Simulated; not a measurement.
# Sn: relaxation

Aim: relax Sn.

Program: an electronic-structure code. Level of theory: DFT r2SCAN, scalar-relativistic, plane waves, PAW. These are calculated values, not measurements.

**Experimental background.**

Gray tin (α-Sn): measured properties of the diamond-structure phase

In gray tin each atom is bound covalently to four tetrahedral neighbours in the diamond structure (Fd-3m), and reference works give a cubic lattice constant of 6.4892 Å at room temperature [4] and a density of 5.75 g/cm³ [7]. This open structure is the stable one only below the transition to metallic white tin at 286.2 K, so gray tin at room temperature is metastable.

The two phases lie close in energy. Forming gray tin from white tin at the transition has a compiled enthalpy of −2.25 kJ/mol [2]. That figure includes the thermal and zero-point energies of both phases, whose difference is not negligible beside so small a quantity, and it should not be equated with a static energy difference.

The lattice vibrations were measured on a bulk crystal at 90 K by inelastic neutron scattering, and the frequencies are quoted here from a compilation. The optical mode at Γ lies at 6.00 ± 0.06 THz [1]. At X the modes are TA 1.25 ± 0.06, LA/LO 4.67 ± 0.06 and TO 5.51 ± 0.08 THz; at L they are TA 1.00 ± 0.04, LA 4.15 ± 0.04, LO 4.89 ± 0.08 and TO 5.74 ± 0.12 THz [1]. The compiled molar heat capacity at constant pressure is 19.09 J/(mol K) at 100 K [1] and 25.656 J/(mol K) at the transition [2]. A compiled standard entropy of 44.8 J/(mol K) [8] is slightly above the usual value, near 44.

The bonding leaves no gap between filled and empty states: the compiled band gap at 300 K is 0.0 eV [6], as expected of a zero-gap semimetal. The light electron at Γ8 has a density-of-states mass of 0.0236 ± 0.0002 m₀ at 1.3 K [10]. Interband magnetoreflection gives hole masses of 0.195 m₀ at Γ8 and 0.058 m₀ at Γ7 [10]. Infrared reflectance at room temperature gives a high-frequency dielectric constant of 24 [9].

At higher energies, reflectance shows a valence-band splitting of 0.47 eV in the E1 peak [14]. The same compilation places the X4 to X1 transition at 3.5 eV at room temperature [14], but this is an old assignment of the E2 peak, and the number is safer as a peak position than as a level separation at X.

One value comes from a strained film. For 20 nm of α-Sn grown by molecular-beam epitaxy on InSb(100), under about 0.22 % in-plane compression, conversion electron Mössbauer spectroscopy at room temperature gives a ¹¹⁹Sn isomer shift of 2.13 ± 0.01 mm/s relative to SnO₂ [5]. The α-Sn peak dominates the spectra, with a small SnO₂ peak beside it [5].

Some values filed under gray tin belong to white tin and are no test of the diamond structure. Among them are the superconducting critical temperature of 3.722 ± 0.001 K [13], the resistivity of 11.4 × 10⁻⁶ Ω cm at 20 °C [11] and the sublimation enthalpy of 301.2 ± 1.7 kJ/mol at 298.15 K [3]. A linear expansion coefficient of 21.2 × 10⁻⁶ /K at room temperature [12] probably belongs there too, since gray tin expands far less.

Sources

[1] a printed reference work, on heat capacities and phonon frequencies of group IV semiconductors
[2] a printed reference work, on thermodynamic properties of polymorphic elements and minerals
[3] a printed reference work, on standard thermochemical values of elements and compounds
[4] a printed reference work, on crystal structure and properties of common semiconductors
[5] "Structural and electronic properties of the pure and stable elemental 3D topological Dirac semimetal $\alpha$-Sn" (2019, arXiv:1912.01470)
[6] a printed reference work, on band gaps and properties of common semiconductors
[7] a printed reference work, on properties of elemental and III-V semiconductors
[8] a printed reference work, on standard thermodynamic properties of inorganic and organic substances
[9] a printed reference work, on dielectric, optical and structural data of semiconductors
[10] a printed reference work, on effective masses and transport in group IV semiconductors
[11] a printed reference work, on electrical resistivities of metals, alloys and insulators
[12] a printed reference work, on dielectric and thermal expansion data for electronic materials
[13] a printed reference work, on critical temperatures and properties of superconducting elements
[14] a printed reference work, on interband reflectance and modulation spectroscopy of semiconductors

Compared below:

From “Unusual Valence State in the Antiperovskites Sr3SnO and Sr3PbO Revealed by X-ray Photoelectron Spectroscopy”, 2019, arxiv:1909.12270, for a bulk crystal of Sn: lattice constant a 6.489 Å.

The results are compared with them further down.

## 1. Starting point

Symmetry: Fd-3m, No. 227, cubic system. Conventional cell: a = 6.491 Å, b = 6.491 Å, c = 6.491 Å, α = 90.00°, β = 90.00°, γ = 90.00°. Sn (site symmetry -43m) has 4 Sn at 2.81 Å as nearest neighbours.

As a file:

```
CELL_PARAMETERS angstrom
0.00000 3.24560 3.24560
3.24560 0.00000 3.24560
3.24560 3.24560 0.00000
ATOMIC_POSITIONS crystal
Sn 0.50000 0.50000 0.50000
Sn 0.75000 0.75000 0.75000
```

Source of the structure: the Crystallography Open Database.

## 2. Quick check of gap, pressure and forces

Contents of input.yaml:

```yaml
crystal:
  lattice:
    - [0.0, 3.2456, 3.2456]
    - [3.2456, 0.0, 3.2456]
    - [3.2456, 3.2456, 0.0]
  atoms:
    - { symbol: Sn, position: [0.5, 0.5, 0.5] }
    - { symbol: Sn, position: [0.75, 0.75, 0.75] }
basis:
  ecutwfc: 500
kpoints:
  mp_grid: { grid: [6, 6, 6] }
hamiltonian:
  xc: r2scan
scf:
  occupations: { method: gaussian, width: 0.1 }
output:
  forces: true
  stress: true
  eigenvalues: true
```

Command:

```sh
> dft run input.yaml --threads 4 --pin off --max-ram 12288MiB --backend cpu --events-out ev --progress --plain --runs-dir out
```

Standard output:

```text
[... 31 lines left out ...]
SCF 1 converged in 6 iterations: F = -12077.236109 eV  dr2 = 1.65e-8
SCF converged after 6 iterations
Free energy (F): -12077.236109 eV
Harris-Foulkes:  -12077.236109 eV  (|F-HF|=1.40e-8)
Internal energy: -12077.235080 eV  (E = F + TS)
E sigma→0 (E₀):  -12077.235594 eV
Entropy (-TS):   -0.001029 eV (-0.514 meV/atom)
Fermi energy:    7.782327 eV
--- Per-component energies (eV) ---
  E_band       = -267.181120
  E_kinetic    = 374.334168
  E_local      = -2302.893329  (includes V_loc(G=0)·N_el)
  E_nonlocal   = -64.755166
  E_hartree    = 1327.445566
  E_xc         = -748.121044
  E_vxc        = -207.732061  (∫ρ·V_xc dr)
  E_paw        = -8322.572013  (= ΣΔE_a)
  E_vpaw       = -734.324384  (= ΣTr[D̂ρ^β])
  E_aug_tail   = -0.000001  (compensation charges beyond the density's cutoff)
  E_vtau       = 13.291183  (kinetic-family band-sum trace: ∫τ·v_τ [+ j·A + Jᵃ·Aᵃ] dr)
  E_ewald      = -2342.143901
  E_core_change = 1.470640  (= ΣΔE_core)
  E_smearing   = -0.001029  (= −TS)
  E_closure    = 0.000000  (closes the sum)
  Σ components = -12077.236109   (vs F -12077.236109, Δ=0.00e0)
--- Forces (eV/Å), atoms counted from 1 ---
  atom   1  Sn     0.00000000    -0.00000000     0.00000000
  atom   2  Sn     0.00000000     0.00000000     0.00000000
  max |Σ_I F_I| component: 1.48e-16 eV/Å
--- Stress (GPa, compression-positive) ---
        1.677336      -0.000000      -0.000000
        0.000000       1.677336       0.000000
       -0.000000      -0.000000       1.677336
  P = ⅓ Tr σ = 1.6773 GPa (16.773 kbar)
--- Band table (eV; the first three rows and the last of 16) ---
  k-point 0: bands = ["-14.6999", "-14.6999", "-14.6999", "-14.6363", "-14.6363", "-14.3116", "-14.3116", "-14.3116", "-14.2956", "-14.2956", "-3.3689", "7.3966", "7.7644", "7.7644", "7.7644", "9.9790", "9.9790", "9.9790"]
  k-point 1: bands = ["-14.7171", "-14.7171", "-14.6933", "-14.6110", "-14.6110", "-14.3401", "-14.3401", "-14.3200", "-14.2719", "-14.2719", "-3.0874", "4.8843", "7.2969", "7.2969", "8.4616", "10.5769", "10.5769", "11.3267"]
  k-point 2: bands = ["-14.7337", "-14.7337", "-14.6794", "-14.5811", "-14.5811", "-14.3635", "-14.3635", "-14.3374", "-14.2552", "-14.2552", "-2.3133", "2.4178", "6.7102", "6.7102", "8.0708", "11.1001", "11.1001", "13.7166"]
  k-point 15: bands = ["-14.7688", "-14.7688", "-14.5698", "-14.5698", "-14.4686", "-14.4686", "-14.4144", "-14.4144", "-14.2145", "-14.2145", "-0.0497", "-0.0497", "4.6251", "4.6251", "10.2002", "10.2002", "13.4051", "13.4051"]
```


From the probe: pressure 1.7 GPa, largest force 0.00 eV/Å, gap on this mesh none (metal). By this gap the next run takes a mesh of 12×12×12.

(Part 1 of 2 ends here.)

Wall times with 2 atoms in the input: r2SCAN single point, 1.9 s; r2SCAN cell relaxation, 17 s. They ran on 4 threads of Arm Neoverse V1. Each time covers all that its run computed. The hosts were shared with other jobs. The program was a development build.
